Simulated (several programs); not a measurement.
# What each method gives for AgCl (Fm-3m)

Measured values to be reproduced:
- volume: 21.36 Å³ an atom (from the lattice constants; cubic cell edge; 299.15 K; a printed reference work on crystallographic lattice constants of selected inorganic compounds)

AgCl (started from an entry of an open crystallographic database), relaxed with r2SCAN in the unnamed code, was computed with several methods. Space group Fm-3m (No. 225), cubic; conventional cell a = 5.546 Å, 21.33 Å³ an atom. Ag has 6 Cl at 2.77 Å; Cl has 6 Ag at 2.77 Å. No spin polarisation and no zero-point or thermal motion.

```xyz
2
Lattice="0.0000 2.7732 2.7732 2.7732 0.0000 2.7732 2.7732 2.7732 0.0000" Properties=species:S:1:pos:R:3 pbc="T T T"
Ag    0.0000    0.0000    0.0000
Cl    2.7732    2.7732    2.7732
```

Gaps and times are for a single point on this cell; volume and bulk modulus come from each method's own relaxation or energy curve at fixed shape. Times are rough, from shared hosts (Arm Neoverse V2). PM7 (MOPAC), GFN1-xTB (tblite), GFN2-xTB (tblite) treat a cluster of cells at its zone centre, which samples few k points: where these miss a band edge, the gap comes out too large for that reason alone. Gaps from k meshes are read at a limited set of points (mesh, symmetry points, PBE's band edges), so each method's own least gap may be somewhat smaller. xTB and the PM methods were fitted mostly to molecules, and can miss a solid's gap by electronvolts. Minimal bases can be far off for gaps. Times of the plane-wave ladder aren't listed, since it ran on unlike processors and cards. GLLB-SC's gap includes the derivative discontinuity. d marks a direct gap, i an indirect one (no mark: not told apart), a dash a value that wasn't computed or didn't pass its checks.

```
                              method              kind  gap (eV)  own volume (Å³/atom)  bulk modulus (GPa)  atoms computed  processor time
                              PBEsol         semilocal         –                 20.21                   –               2               –
light PBE (260 eV and a coarse mesh)  light plane-wave    0.97 i                     –                   –               2          0.64 s
                                 LDA         semilocal    0.61 i                 19.19                   –               2               –
                                 PBE         semilocal    0.91 i                 22.08                  42               2               –
                   GFN1-xTB (tblite)     tight binding      1.88                 21.67                  64         cluster               –
                              r2SCAN         semilocal    1.48 i                 21.33                  50               2               –
                   GFN2-xTB (tblite)     tight binding      2.18                 20.40                  63         cluster               –
                             PBE+SOC         semilocal    0.87 i                     –                   –               2               –
                      PBE/SZV (CP2K)       small basis    0.76 i                     –                   –               2               –
              PBE/single zeta (GPAW)       small basis    0.59 i                     –                   –               2               –
                      GLLB-SC (GPAW)   model potential      2.39                     –                   –               2               –
                     PBE/DZVP (CP2K)       small basis    0.88 i                 22.41                  41               2               –
                             LC-ωPBE            hybrid    7.59 i                     –                   –               2               –
                                PBE0            hybrid    3.11 i                     –                   –               2               –
                               HSE06            hybrid    2.41 i                 22.02                   –               2               –
                             r2SCANh            hybrid    2.27 i                     –                   –               2               –
                            DDH-PBE0            hybrid    2.62 i                     –                   –               2               –
                           HSE06+SOC            hybrid    2.38 i                     –                   –               2               –
                         PM7 (MOPAC)    semi-empirical      2.57                     –                   –         cluster               –
```

Against HSE06 (2.41 eV) and with closed or daggered gaps left aside, the nearest gap at the points sampled is that of GLLB-SC (GPAW) (-0.02 eV) and the farthest that of LC-ωPBE (+5.18 eV). HSE06 is only a yardstick of convenience, and nearness to it can be luck.

Volumes against r2SCAN's: PBEsol -5.2 %, LDA -10.0 %, PBE +3.5 %, GFN1-xTB (tblite) +1.6 %, GFN2-xTB (tblite) -4.4 %, PBE/DZVP (CP2K) +5.1 %, HSE06 +3.2 %.

Comparison with experiment:
- Volume, measured 21.36 Å³ an atom: PBEsol -5.4 %, LDA -10.2 %, PBE +3.4 %, GFN1-xTB (tblite) +1.5 %, r2SCAN -0.1 %, GFN2-xTB (tblite) -4.5 %, PBE/DZVP (CP2K) +4.9 %, HSE06 +3.1 %.
The calculations are for a static lattice; samples hold vibrations, temperature and, in optical gaps, excitons. A measured value is shown where most reports agree with it, and only for the quantities listed.

Only the rows marked +SOC include spin-orbit coupling.
